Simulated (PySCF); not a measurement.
**One shape, several levels: doublet [NF3]+**

We compute a comparison of 6 runs (UHF/STO-3G, UHF/3-21G, UB2PLYP/cc-pVTZ, UB3LYP/cc-pVTZ, UBHLYP/cc-pVTZ, UCAM-B3LYP/cc-pVTZ) of doublet [NF3]+. 

Program for the calculation: PySCF 2.14.0.

1 further run of the same task is left out (set aside as unsound or not needed). Runs told in other sessions of the task aren't counted.

**What is known from experiment.**

NF₃ is a trigonal pyramid with three equivalent N–F single bonds and a lone pair on nitrogen. Reference works give the bond length as 1.371 Å [4], 1.37 Å [5] and 1.36 ± 0.02 Å [6], and the F–N–F angle as 102.1° [5], 102.3° [7] and 102.5 ± 1.5° [6]. These compiled geometries are a guide rather than a fine test.

The compiled rotational constants are more precise: B₀ = 0.356282 cm⁻¹ for the ¹⁴N species [9], and 10680.96 MHz perpendicular to the symmetry axis, from rotational spectroscopy [10]. After conversion of units they agree to about one part in 10⁵. A bond length of 1.371 Å with an angle of 102.1° reproduces them to about 0.1%, whereas 1.36 Å with 102.5° gives a constant more than 1% too large, though still within the uncertainty of that bond length.

Two compiled fundamentals belong to the N–F stretches: ν₁, the symmetric one, at 1032 cm⁻¹ and ν₃, the degenerate one, at 905 cm⁻¹ [13].

The mean N–F bond energy is compiled as 66.7 kcal/mol [8]. Removing the first fluorine, NF₃ → NF₂ + F, takes 58.4 ± 4.4 kcal/mol [3], a different quantity. This was derived through a thermochemical cycle from the N₂F₄ dissociation enthalpy, measured by mass spectrometry, and literature formation enthalpies, among them −29.7 ± 1.8 kcal/mol for NF₃, quoted from earlier work [3].

For the formation enthalpy of the gas, reference works give a standard value of −132.1 kJ/mol [1], about −32 kcal/mol, and −30.06 ± 0.3 kcal/mol for the ideal gas at 0 K [2]. The gap between these two has the sign and rough size expected for warming from 0 K to room temperature. Putting the standard value into the cycle would raise the first dissociation energy by about 2 kcal/mol, well inside its uncertainty.

A static calculation should give harmonic stretching wavenumbers roughly 20 cm⁻¹ above the fundamentals, an equilibrium rotational constant slightly above B₀, and an atomisation energy larger by the zero-point energy, roughly 6 kcal/mol.

The compiled dipole moments are small and close together: 0.23 D [5], 0.235 D [11] and 0.24 D [12]. Reference works also give a ¹⁴N quadrupole coupling with a magnitude of 7.07 MHz in the gas [14] (the constant along the symmetry axis is negative) and an average ground-state dipole polarizability of 3.62 × 10⁻²⁴ cm³ [15]. The latter is a static value that likely includes a vibrational part, so a purely electronic polarizability should come out clearly lower. The compiled first ionisation energy, 13.2 eV [16], is an old value; the modern one is near 13 eV.

Sources

[1] a printed reference work, on standard thermodynamic data of inorganic substances
[2] a printed reference work, on enthalpies of formation of small gas molecules
[3] "Mass Spectrometric Study of NF2, NF3, N2F2, and N2F4" (1961, doi:10.6028/jres.065A.041)
[4] a printed reference work, on bond lengths, covalent radii and electronegativity differences
[5] a printed reference work, on dipole moments and bond data of small molecules
[6] a printed reference work, on bond lengths and angles of inorganic molecules
[7] a printed reference work, on bond angles and electron pair repulsion in molecules
[8] a printed reference work, on polar covalence and bond energies of gaseous halides
[9] a printed reference work, on rotational constants and geometries of four-atomic molecules
[10] a printed reference work, on rotational energy levels of symmetric rotor molecules
[11] a printed reference work, on permittivity and dipole moments of gases
[12] a printed reference work, on molecular shape and dipole moments of molecules
[13] a printed reference work, on rotational constants, vibrational frequencies and rotation barriers of molecules
[14] a printed reference work, on nuclear quadrupole resonance of inorganic compounds
[15] a printed reference work, on average electric dipole polarizabilities of molecules
[16] a printed reference work, on ionisation energies of atoms and small molecules

The runs below aren't set against these values.

**1. The molecule**

The species is [NF3]+ (4 atoms), meant as a doublet with charge +1. As SMILES of the parent species, `FN(F)F`. Geometry: relaxed at GFN2-xTB. That shape belongs to the parent species and isn't relaxed for this state.

Bond lengths: F1–N2 1.359 Å, N2–F3 1.359 Å, N2–F4 1.359 Å. Angles: F1–N2–F3 103.3°, F1–N2–F4 103.2°, F3–N2–F4 103.2°.

**2. A single-point energy at UHF/STO-3G (run 1)**

calc.py reads:

```python
from pyscf import gto, scf

system = gto.M(
    atom='''
F      1.177394    -0.001058     2.022914
N      0.644964    -0.135380    -0.485735
F     -1.201507    -1.916711    -0.601141
F     -0.620851     2.053169    -0.936038
''',
    charge=1,
    spin=1,
    verbose=3,
    basis='sto-3g',
    max_memory=1860,
    unit='bohr',
)

mf = scf.UHF(system)
mf.conv_tol = 1e-10
mf.kernel()
if not mf.converged:
    mf = mf.newton().run(mf.mo_coeff, mf.mo_occ)

e_tot = mf.e_tot
print('Final energy', e_tot)
```

Launch:

```
$ OMP_NUM_THREADS=1 python calc.py
```

Log:

```text
converged SCF energy = -347.397896676195  <S^2> = 0.7901304  2S+1 = 2.0397357
Final energy -347.397896676195
```

Wall time 0.91 s (1 thread of Arm Neoverse V1, shared host); peak memory 0.1 GiB.

**3. The energy at UHF/3-21G (run 2)**

calc.py reads:

```python
from pyscf import gto, scf

system = gto.Mole()
system.atom = 'F 0.623050 -0.000560 1.070480; N 0.341300 -0.071640 -0.257040; F -0.635810 -1.014280 -0.318110; F -0.328540 1.086490 -0.495330'
system.charge = 1
system.max_memory = 1860
system.verbose = 4
system.spin = 1
system.basis = '3-21g'
system.build()

calc0 = scf.UHF(system)
calc0.conv_tol = 1e-10
calc0.kernel()
if not calc0.converged:
    calc0 = calc0.newton().run(calc0.mo_coeff, calc0.mo_occ)

e_tot = calc0.e_tot
print('E(%s) = %.9f' % ('HF', e_tot))
```

Launch:

```
$ OMP_NUM_THREADS=1 python calc.py
```

Log:

```text
PySCF version 2.14.0

[... 108 lines left out ...]
converged SCF energy = -350.149604864086  <S^2> = 0.78065433  2S+1 = 2.0304229
E(HF) = -350.149604864
```

Run time: 0.97 s. Hardware: 1 thread of Arm Neoverse V1, shared host; peak memory 0.1 GiB.

Runs 3 to 4 aren't shown in full; the table further down has their settings and results.

**4. The energy at UBHLYP/cc-pVTZ (run 5)**

job.py reads:

```python
from pyscf import gto, dft

system = gto.M(
    atom=[
    ('F', (0.623050, -0.000560, 1.070480)),
    ('N', (0.341300, -0.071640, -0.257040)),
    ('F', (-0.635810, -1.014280, -0.318110)),
    ('F', (-0.328540, 1.086490, -0.495330)),
],
    spin=1,
    charge=1,
    basis='cc-pvtz',
    max_memory=1860,
    verbose=3,
)

mf = dft.UKS(system, xc='bhandhlyp')
mf.conv_tol = 1e-10
mf.grids.level = 5
mf.kernel()
if not mf.converged:
    mf = mf.newton().run(mf.mo_coeff, mf.mo_occ)

energy = mf.e_tot
print(f'total energy: {energy:.8f} hartree')
```

Launch:

```
$ OMP_NUM_THREADS=1 python job.py
```

Log:

```text
WARN: HOMO -0.314077072897728 >= LUMO -0.314077072897724

converged SCF energy = -353.572513880786  <S^2> = 0.76685681  2S+1 = 2.0167864
total energy: -353.57251388 hartree
```

It took 44 s on 1 thread of Arm Neoverse V1, shared host; peak memory 0.66 GiB.

**5. A single-point energy at UCAM-B3LYP/cc-pVTZ (run 6)**

mol.xyz reads:

```xyz
4
F3N
F      0.623050    -0.000560     1.070480
N      0.341300    -0.071640    -0.257040
F     -0.635810    -1.014280    -0.318110
F     -0.328540     1.086490    -0.495330
```

input.py reads:

```python
from pyscf import gto, dft

mol = gto.M(
    atom='mol.xyz',
    verbose=3,
    max_memory=1860,
    charge=1,
    basis='cc-pvtz',
    spin=1,
)

mf = dft.UKS(mol)
mf.xc = 'cam-b3lyp'
mf.grids.level = 5
mf.conv_tol = 1e-10
mf.kernel()
if not mf.converged:
    mf = mf.newton().run(mf.mo_coeff, mf.mo_occ)

etot = mf.e_tot
print('E(%s) = %.9f' % ('CAM-B3LYP', etot))
```

Launch:

```
$ OMP_NUM_THREADS=1 python input.py
```

Log:

```text
WARN: HOMO -0.303313637081507 >= LUMO -0.303313637081505

converged SCF energy = -353.646952440862  <S^2> = 0.75882317  2S+1 = 2.0088038
E(CAM-B3LYP) = -353.646952441
```

Run time: 56 s. Hardware: 1 thread of Arm Neoverse V1, shared host; peak memory 0.66 GiB.

**6. The series**

| run | level | frozen core orbitals | integration grid | energy (Eh) | HOMO energy (eV) | LUMO energy (eV) | ⟨S²⟩ | wall time |
| --- | --- | --- | --- | --- | --- | --- | --- | --- |
| 1 | UHF/STO-3G | – | – | -347.397897 | -23.74 | -8.57 | 0.790 | 0.91 s |
| 2 | UHF/3-21G | – | – | -350.149605 | -27.08 | -11.30 | 0.781 | 0.97 s |
| 3 | UB2PLYP/cc-pVTZ | 4 | 5 | -353.542681 | -23.37 | -14.52 | 0.768 | 47 s |
| 4 | UB3LYP/cc-pVTZ | – | 5 | -353.737434 | -20.69 | -16.64 | 0.757 | 39 s |
| 5 | UBHLYP/cc-pVTZ | – | 5 | -353.572514 | -23.33 | -15.03 | 0.767 | 44 s |
| 6 | UCAM-B3LYP/cc-pVTZ | – | 5 | -353.646952 | -22.61 | -15.10 | 0.759 | 56 s |

**7. Summary of results**

| quantity | value |
| --- | --- |
| run 6: total energy | -353.64695 Eh |
| run 6: HOMO energy (highest over α and β) | -22.61 eV |
| run 6: LUMO energy (lowest over α and β) | -15.10 eV |
| run 6: ⟨S²⟩ | 0.759 |

**Reading.** Totals of different functionals can't be ranked against each other. In run 1 the basis is minimal, so the values are rough. All runs together took 3.1 min, the longest 56 s.
